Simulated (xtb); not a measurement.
**GFN1-xTB run of C4H8 (SMILES C=C(C)C)**

What is the energy change on altering one bond length of C4H8 at GFN1-xTB? 

Program for the calculation: xtb 6.7.1.

5 further runs of the same task are left out: 5 set aside as unsound or not needed.

**What is known from experiment.**

Isobutene, C₄H₈: measured properties of the free molecule

Millimetre and submillimetre absorption spectroscopy of low-pressure gas at room temperature gives the rotational constants of the main isotopologue in its ground vibrational state: A = 9133.36452 ± 0.00012 MHz, B = 8381.87456 ± 0.00012 MHz and C = 4615.97690 ± 0.00011 MHz [1]. These constants include zero-point vibrational averaging, whose effect far exceeds the quoted uncertainties; constants computed from an equilibrium geometry would normally be slightly larger.

Gas-phase infrared spectroscopy, quoted from earlier work, places the A₁ fundamental ν₄ at 1661.1 cm⁻¹ [1]. For ν₁₉ (B₁) and ν₂₂ (B₂), the middle of three band features lies at 889.7 and 3086.0 cm⁻¹ respectively [1]. The B₁ and B₂ labels exchange if the molecular axes are chosen differently. All three are anharmonic fundamentals; for the C–H stretch ν₂₂, the harmonic frequency is higher by roughly 100 cm⁻¹ or more.

Two kinds of spectroscopy give the barrier to methyl internal rotation, both quoted from earlier work. Torsional vibrations in the gas phase lead to an effective barrier of 728 ± 3 cm⁻¹, or about 2.1 kcal/mol, while a microwave study gives 2.21 kcal/mol; the source regards the two as similar, and reports a higher barrier from the solid [1]. The gas-phase difference may come from the models used to extract the barrier. An old compiled value is 9.2 kJ/mol [7], close to the microwave result.

Compiled thermochemical data give an ideal-gas formation enthalpy of −17.9 kJ/mol at 298 K [2]. An older compilation has −3.343 kcal/mol [3], less negative than the modern value of about −4.0 kcal/mol. The compiled enthalpy of combustion to liquid water, −647.2 kcal/mol [8], is also old, and about 2 kcal/mol too large in magnitude.

Other compiled values are a first ionisation energy of 9.23 eV [4], a dipole moment of 0.5 debye [5] and, from proton NMR, a shift of 4.6 ppm for the olefinic =CH₂ protons [6]. They serve as general checks rather than fine tests.

Sources

[1] "Millimetre and submillimetre spectroscopy of isobutene and its detection in the molecular cloud G+0.693" (2023, arXiv:2309.17236)
[2] a printed reference work, on hydrocarbon photochemistry in outer planet atmospheres
[3] a printed reference work, on heats and free energies of formation of compounds
[4] a printed reference work, on ionisation energies of atoms and small molecules
[5] a printed reference work, on calculated versus experimental dipole moments of hydrocarbons
[6] a printed reference work, on proton NMR chemical shifts of organic compounds
[7] a printed reference work, on rotational constants, vibrational frequencies and rotation barriers of molecules
[8] a printed reference work, on heats of combustion of organic compounds

The runs below aren't set against these values.

## Step 1: The molecule

The species is C4H8 (12 atoms), meant as a singlet with charge 0. As SMILES, `C=C(C)C`. The coordinates come from a GFN2-xTB relaxation.

Bond lengths: C1–C2 1.324 Å, C2–C3 1.504 Å, C2–C4 1.504 Å, C1–H5 1.077 Å, C1–H6 1.077 Å, C3–H7 1.089 Å, C3–H8 1.089 Å, C3–H9 1.087 Å, C4–H10 1.089 Å, C4–H11 1.089 Å, C4–H12 1.086 Å. Some angles: C1–C2–C3 121.1°, C1–C2–C4 121.1°, C3–C2–C4 117.8°, C2–C1–H5 121.9°, C2–C1–H6 121.8°, C2–C3–H7 110.4°, C2–C3–H8 110.4°, C2–C3–H9 111.6°, C2–C4–H10 110.4°, C2–C4–H11 110.4°.

## Step 2: Energy and forces at GFN1-xTB

mol.xyz

```xyz
12
C4H8
C     -0.89759     1.18745    -0.26389
C     -0.10940     0.14882    -0.03256
C      0.18610    -0.30424     1.37092
C      0.51532    -0.61942    -1.16524
H     -1.12092     1.52001    -1.26330
H     -1.35468     1.74319     0.53714
H     -0.73276    -0.60039     1.87481
H      0.63033     0.50657     1.94689
H      0.87036    -1.14844     1.38223
H     -0.25561    -1.04882    -1.80367
H      1.12281     0.04079    -1.78247
H      1.14606    -1.42551    -0.80087
```

Started as:

```sh
$ xtb --grad --json --gfn 1 --parallel 1 -- mol.xyz | tee mol.out
```

What it wrote:

```text
* xtb version 6.7.1
[...]
          :  # basis functions                  32          :
[...]
          :  # electrons                        24          :
[...]
          :  Hamiltonian                  GFN1-xTB          :
[...]
          :  net charge                          0          :
          :  unpaired electrons                  0          :
[...]
   *** convergence criteria satisfied after 9 iterations ***
[...]
         ::                     SUMMARY                     ::
         :::::::::::::::::::::::::::::::::::::::::::::::::::::
         :: total energy             -12.748452789703 Eh    ::
         :: gradient norm              0.007176022924 Eh/a0 ::
         :: HOMO-LUMO gap              5.180564517962 eV    ::
         ::.................................................::
         :: SCC energy               -12.961202363597 Eh    ::
         :: -> electrostatic           0.000628911663 Eh    ::
         :: repulsion energy           0.216177086428 Eh    ::
         :: dispersion energy         -0.003427512534 Eh    ::
         :: halogen bond corr.         0.000000000000 Eh    ::
         :: add. restraining           0.000000000000 Eh    ::
         :: total charge               0.000000000000 e     ::
         :::::::::::::::::::::::::::::::::::::::::::::::::::::
[...]
        12        2.0000           -0.4204751             -11.4417 (HOMO)
        13                         -0.2300928              -6.2611 (LUMO)
[...]
     #   Z sym  total        # sym  WBO       # sym  WBO       # sym  WBO
 ---------------------------------------------------------------------------
     1   6 C    3.992 --     2 C    1.937     5 H    0.979     6 H    0.979
     2   6 C    3.987 --     1 C    1.937     3 C    1.019     4 C    1.018
     3   6 C    3.997 --     2 C    1.019     9 H    0.986     8 H    0.976
                             7 H    0.975
     4   6 C    3.997 --     2 C    1.018    12 H    0.986    11 H    0.976
                            10 H    0.975
     5   1 H    1.004 --     1 C    0.979
     6   1 H    1.004 --     1 C    0.979
     7   1 H    1.006 --     3 C    0.975
     8   1 H    1.006 --     3 C    0.976
     9   1 H    1.006 --     3 C    0.986
    10   1 H    1.006 --     4 C    0.975
    11   1 H    1.006 --     4 C    0.976
[...]
          | TOTAL ENERGY              -12.748452789703 Eh   |
          | GRADIENT NORM               0.007176022924 Eh/α |
          | HOMO-LUMO GAP               5.180564517962 eV   |
           -------------------------------------------------
[...]
```

Standard error:

```text
normal termination of xtb
```

It took 0.042 s on 1 thread of Intel Xeon Platinum 8375C at 2.90GHz (Ice Lake), shared host.

## Step 3: The distorted shape, same level

.CHRG

```
0
```

.UHF

```
0
```

in.coord

```
$coord angs
    -1.0850010     1.4179160     0.0759050  C
    -0.2968110     0.3792860     0.3072350  C
    -0.0013110    -0.0737740     1.7107150  C
     0.5153200    -0.6194200    -1.1652400  C
    -1.3083310     1.7504760    -0.9235050  H
    -1.5420910     1.9736560     0.8769350  H
    -0.9201710    -0.3699240     2.2146050  H
     0.4429190     0.7370360     2.2866850  H
     0.6829490    -0.9179740     1.7220250  H
    -0.2556100    -1.0488200    -1.8036700  H
     1.1228100     0.0407900    -1.7824700  H
     1.1460600    -1.4255100    -0.8008700  H
$end
```

Started as:

```sh
$ xtb --grad --gfn1 -- in.coord > out.txt
```

What it wrote (excerpt; [...] marks lines left out):

```text
* xtb version 6.7.1
[...]
[WARNING] Please study the warnings concerning your input carefully
-1- prog_main_parseArguments: The use of '--gfn1' is discouraged, please use '--gfn 1' next time
########################################################################
[...]
          :  # basis functions                  32          :
[...]
          :  # electrons                        24          :
[...]
          :  Hamiltonian                  GFN1-xTB          :
[...]
          :  net charge                          0          :
          :  unpaired electrons                  0          :
[...]
   *** convergence criteria satisfied after 9 iterations ***
[...]
         ::                     SUMMARY                     ::
         :::::::::::::::::::::::::::::::::::::::::::::::::::::
         :: total energy             -12.689873363098 Eh    ::
         :: gradient norm              0.102506760532 Eh/a0 ::
         :: HOMO-LUMO gap              5.314032007594 eV    ::
         ::.................................................::
         :: SCC energy               -12.888496600030 Eh    ::
         :: -> electrostatic           0.000521490567 Eh    ::
         :: repulsion energy           0.201958831036 Eh    ::
         :: dispersion energy         -0.003335594105 Eh    ::
         :: halogen bond corr.         0.000000000000 Eh    ::
         :: add. restraining           0.000000000000 Eh    ::
         :: total charge               0.000000000000 e     ::
         :::::::::::::::::::::::::::::::::::::::::::::::::::::
[...]
        12        2.0000           -0.4309104             -11.7257 (HOMO)
        13                         -0.2356233              -6.4116 (LUMO)
[...]
          | TOTAL ENERGY              -12.689873363098 Eh   |
          | GRADIENT NORM               0.102506760532 Eh/α |
          | HOMO-LUMO GAP               5.314032007594 eV   |
           -------------------------------------------------
[...]
```

Standard error:

```text
normal termination of xtb
```

Wall time 0.034 s (1 thread of Intel Xeon Platinum 8375C at 2.90GHz (Ice Lake), shared host).

## Step 4: Results

At GFN1-xTB:

```
                                                         quantity         value
                                        first shape: total energy  -12.74845 Eh
                                       first shape: dipole moment        0.53 D
                                         first shape: HOMO energy     -11.44 eV
                                         first shape: LUMO energy      -6.26 eV
                                       first shape: HOMO–LUMO gap       5.18 eV
                                   first shape: dispersion energy  -9.00 kJ/mol
                            first shape: largest force on an atom    0.181 eV/Å
                                    distorted shape: total energy  -12.68987 Eh
                                   distorted shape: dipole moment        0.41 D
                                     distorted shape: HOMO energy     -11.73 eV
                                     distorted shape: LUMO energy      -6.41 eV
                                   distorted shape: HOMO–LUMO gap       5.31 eV
                               distorted shape: dispersion energy  -8.76 kJ/mol
                        distorted shape: largest force on an atom    3.588 eV/Å
energy change with the C2–C4 bond stretched from 1.504 to 1.956 Å      1.594 eV
```

In words: With the C2–C4 bond stretched from 1.504 to 1.956 Å the energy rises by 1.59 eV (154 kJ/mol). The first shape isn't relaxed at this level, so the change isn't measured from a minimum. Mulliken charges (first shape) run from -0.12 on C1 to +0.04 on H7.
